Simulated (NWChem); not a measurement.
# doublet [Br2]+ at 3 levels

Aim: a comparison of 3 runs (UPBE/aug-cc-pVTZ, USVWN5/aug-cc-pVTZ, UMP2/aug-cc-pVTZ) of doublet [Br2]+. 

The results are computed with NWChem 7.3.0.

**Experimental background.**

Measured properties of the free Br₂ molecule

All values concern gaseous Br₂, and all except those from [15] are compiled in reference works. The equilibrium bond length of the ground state, from molecular spectroscopy, is 228.10 pm [2]. The rotational constants are Bₑ = 0.082107 cm⁻¹ and B₀ = 0.081948 cm⁻¹ [6]. For ⁷⁹Br₂ the harmonic wavenumber ωₑ is 325.321 cm⁻¹ from molecular spectroscopy [2] and 325.26 ± 0.1 cm⁻¹ from resonance Raman scattering of the gas [7]. Another compiled harmonic value is 323.2 cm⁻¹ [8]. The isotopologue matters at this level, since ωₑ of ⁷⁹Br⁸¹Br lies about 2 cm⁻¹ below that of ⁷⁹Br₂.

The spectroscopic dissociation energy D₀ is 1.9707 eV [2]. Spin-orbit coupling stabilises the separated atoms more than the molecule and lowers this energy by roughly 0.3 eV, which is decisive for a calculation that omits it; zero-point motion takes off a further 0.02 eV. At 298 K the bond dissociation energy is given as 46.1 kcal/mol [1] and 193 kJ/mol [3], which agree after conversion.

The formation enthalpy of the gas is 30.91 kJ/mol at 298 K, relative to liquid bromine [4], and 10.922 ± 0.03 kcal/mol at 0 K [5], where the stable element is solid. Both therefore include the cohesion of a condensed phase.

The first ionisation potential is 10.52 eV [12], and the average dipole polarizability is 7.02 × 10⁻²⁴ cm³ [11].

Two Rydberg states were reached from the ground state by (2+1) REMPI in a supersonic jet in helium, at a rotational temperature of about 25 K. The v = 1 level of [²Π₁/₂]c 5d; 0g⁺ was excited at a two-photon energy of about 81405 cm⁻¹ [15]. For the v = 2 level of [²Π₃/₂]c 6d; 0g⁺ the one-photon energy was 40666.5 cm⁻¹ [15], and the transition takes two such photons. These are energies of single vibronic levels, not vertical excitation energies.

Two other bond lengths are 2.284 Å [10] and an average length of 2.286 Å [9]; the equilibrium length above is the one to compare with a calculated energy minimum.

The electron affinity is less certain. It is given as 2.6 eV [14] and 2.53 eV [13], the latter an older value that later measurements place slightly lower.

An absorption maximum of 483 nm is given for ⁷⁹Br₂ [7]. It belongs to the ³Π(0u⁺) component and is not the maximum of the visible band as a whole, which lies near 415 nm.

Sources

[1] a printed reference work, on bond dissociation energies of gaseous molecules
[2] a printed reference work, on vibration-rotation spectra and constants of diatomic molecules
[3] a printed reference work, on chemical bond energies of small molecules
[4] a printed reference work, on standard thermodynamic data and third law
[5] a printed reference work, on enthalpies of formation of small gas molecules
[6] a printed reference work, on rotational constants and moments of inertia of molecules
[7] a printed reference work, on resonance Raman spectroscopy of diatomic species
[8] a printed reference work, on vibrational spectra and constants of diatomic molecules
[9] a printed reference work, on bond lengths and bond energies of small molecules
[10] a printed reference work, on preparation and properties of halogen fluorides
[11] a printed reference work, on average electric dipole polarizabilities of molecules
[12] a printed reference work, on ionic radii, ionisation potentials and electron affinities
[13] a printed reference work, on electron affinities and ionization energies of molecules
[14] a printed reference work, on molecular dipole moments, polarizabilities and electron affinities
[15] "Predissociation Dynamics of Br2 in the [2Π1/2]c5d; 0g+ and [2Π3/2]c6d; 0g+ Rydberg States by Velocity Map Imaging Study" (2022, doi:10.1021/acsomega.2c02921)

This is context; the session makes no direct comparison.

## (1) The system as given

[Br2]+: 2 atoms, total charge +1, spin state doublet. SMILES of the parent species: `BrBr`. The coordinates come from a PBE0-D4/def2-TZVP relaxation. That shape belongs to the parent species and isn't relaxed for this state.

Bond lengths: Br1–Br2 2.281 Å.

## (2) The energy at UPBE/aug-cc-pVTZ (run 1)

The input, sp.nw:

```
start sp
title "Br2 energy"
memory total 2200 mb
charge 1

geometry noautosym nocenter noautoz
  Br    0.972980   -0.325390    0.498520
  Br   -0.972980    0.325390   -0.498520
end

basis spherical bse
  * library aug-cc-pVTZ
end

dft
  xc xpbe96 cpbe96
  mult 2
  grid fine
  convergence energy 1e-08
  iterations 100
  mulliken
  print medium
end

task dft energy
```

Started as:

```sh
$ nwchem sp.nw > sp.out
```

Log:

```text
[...]
          Wavefunction type:  spin polarized.
          No. of atoms     :     2
          No. of electrons :    69
[...]
          Charge           :     1
          Spin multiplicity:     2
[...]
          AO basis - number of functions:   118
[...]
              XC Information
              --------------
          PerdewBurkeErnzerhof Exchange Functional  1.000
            Perdew 1991 LDA Correlation Functional  1.000 local
           PerdewBurkeErnz. Correlation Functional  1.000 non-local
[...]
 d= 0,ls=0.0,diis     1  -5147.0134748607 -5.43D+03  7.24D-03  2.02D+00    68.3
[...]
 d= 0,ls=0.5,diis    12  -5147.2477762250 -7.41D-09  3.59D-07  1.58D-09   491.6
[...]
         Total DFT energy =    -5147.247776226862
      One electron energy =    -7708.784403673021
           Coulomb energy =     2458.855920199376
    Exchange-Corr. energy =     -181.473070180706
 Nuclear repulsion energy =      284.153777427490
[...]
      Total Density - Mulliken Population Analysis
     ---------------------------------------------
    Atom       Charge   Shell Charges
 -----------   ------   -------------------------------------------------------
    1 Br  35    34.50   2.00  2.01  1.89  0.49  1.16  0.47  0.01  6.00  5.81  1.19  2.65  0.76 -0.02  9.64  0.37  0.06 -0.01  0.01  0.01
    2 Br  35    34.50   2.00  2.01  1.89  0.49  1.16  0.47  0.01  6.00  5.81  1.19  2.65  0.76 -0.02  9.64  0.37  0.06 -0.01  0.01  0.01
[...]
      <S2> =      0.7517 (Exact =     0.7500)
[...]
```

It took 8.8 min on 1 thread of Intel Xeon at 2.60GHz (Ice Lake), shared host; peak memory 0.13 GiB.

## (3) A single-point energy at USVWN5/aug-cc-pVTZ (run 2)

The input, br2.xyz:

```xyz
2
Br2 SVWN5
Br     0.972980    -0.325390     0.498520
Br    -0.972980     0.325390    -0.498520
```

The input, run.py:

```python
from ase.io import read
from ase.calculators.nwchem import NWChem

molecule = read('br2.xyz')

calc = NWChem(
    label='br2',
    theory='dft',
    memory='2200 mb',
    basis='aug-cc-pVTZ',
    basispar='spherical bse',
    charge=1,
    dft={'xc': 'slater vwn_5', 'mult': '2', 'grid': 'fine', 'convergence': 'energy 1e-08', 'iterations': '100', 'mulliken': None},
    task='energy',
)
molecule.calc = calc

print(f"energy = {molecule.get_potential_energy():.6f} eV")
```

Started as:

```sh
$ export ASE_NWCHEM_COMMAND="nwchem PREFIX.nwi > PREFIX.nwo"
$ python run.py
```

Log:

```text
energy = -139891.613490 eV
```

The calculator wrote br2.nwi:

```
title "br2"

permanent_dir br2

scratch_dir br2

start br2

geometry units angstrom nocenter noautosym noautoz
  Br 9.7297999999999996e-01 -3.2539000000000001e-01 4.9852000000000002e-01
  Br -9.7297999999999996e-01 3.2539000000000001e-01 -4.9852000000000002e-01
end

charge 1

memory 2200 mb

basis spherical bse noprint
   * library aug-cc-pVTZ
end

dft
  xc slater vwn_5
  mult 2
  grid fine
  convergence energy 1e-08
  iterations 100
  mulliken
end

task dft energy
```

br2.nwo:

```text
Northwest Computational Chemistry Package (NWChem) 7.3.0
             --------------------------------------------------------

           Job information
           ---------------

    nwchem branch   = 7.3.0
    use scalapack   = T
    input           = br2.nwi
    prefix          = br2.
    data base       = br2/br2.db
    status          = startup
    nproc           =        1

           Memory information
           ------------------

[... 5 lines left out ...]
    hardfail = no
[... 33 lines left out ...]
            Nuclear Dipole moment (a.u.)
[... 54 lines left out ...]
          Convergence on density requested:  1.00D-05
[... 21 lines left out ...]
          Convergence aids based upon iterative change in
[... 31 lines left out ...]
 2-e energy   =    2237.582195
[... 48 lines left out ...]
           Coulomb energy =     2458.388530355786
[... 854 lines left out ...]
                     DFT Final Beta Molecular Orbital Analysis
[... 948 lines left out ...]
     Multipole analysis of the density
     ---------------------------------

     L   x y z        total         alpha         beta         nuclear
     -   - - -        -----         -----         ----         -------
     0   0 0 0      1.000000    -35.000000    -34.000000     70.000000

     1   1 0 0     -0.000000      0.000000     -0.000000      0.000000
[... 8 lines of this table left out ...]
     2   0 0 2    -22.717553    -43.502922    -41.338841     62.124211

 Task  times  cpu:      502.0s     wall:      502.0s
 Total times  cpu:      502.0s     wall:      502.0s
```

Run time: 8.4 min. Hardware: 1 thread of Intel Xeon at 2.60GHz (Ice Lake), shared host; peak memory 0.13 GiB.

## (4) The energy at UMP2/aug-cc-pVTZ (run 3)

The input, br2.nw:

```
start br2
title "Br2 energy"
memory 2200 mb
charge 1
geometry noautosym nocenter noautoz
  Br       0.972980      -0.325390       0.498520
  Br      -0.972980       0.325390      -0.498520
end
basis spherical bse
  * library aug-cc-pVTZ
end
scf
  doublet
  uhf
  thresh 1e-08
  maxiter 80
  print low
end
mp2
  freeze core 18
  tight
end
task mp2
```

Started as:

```sh
$ nwchem br2.nw > br2.out
```

Log:

```text
[...]
  functions       =   118
[...]
  wavefunction    = UHF
[...]
         Total SCF energy =  -5144.539659853986
      One electron energy =  -7710.562602551634
      Two electron energy =   2281.869165270157
 Nuclear repulsion energy =    284.153777427490
                       Sz =      0.5000
                 Sz(Sz+1) =      0.7500
                      S^2 =      0.7733
[...]
          Total MP2 energy         -5144.986856206552
[...]
```

Wall time 17 min (1 thread of Intel Xeon at 2.60GHz (Ice Lake), shared host); peak memory 0.47 GiB.

## (5) Overview of the runs

| run | level | integration grid | iteration cap | energy (Eh) | HOMO energy (eV) | ⟨S²⟩ | wall time |
| --- | --- | --- | --- | --- | --- | --- | --- |
| 1 | UPBE/aug-cc-pVTZ | fine | 100 | -5147.247776 | -13.82 | 0.752 | 8.8 min |
| 2 | USVWN5/aug-cc-pVTZ | fine | 100 | -5140.922016 | -13.96 | 0.751 | 8.4 min |
| 3 | UMP2/aug-cc-pVTZ | – | 80 | -5144.986856 | – | 0.773 | 17 min |

## (6) What came out

| quantity | value |
| --- | --- |
| run 3: total energy | -5144.98686 Eh |
| run 3: correlation energy (18 core orbitals frozen) | -447.2 mEh |
| run 3: ⟨S²⟩ of the reference determinant | 0.773 |

In words: Totals of different functionals can't be ranked against each other. All runs together took 34 min, the longest 17 min.
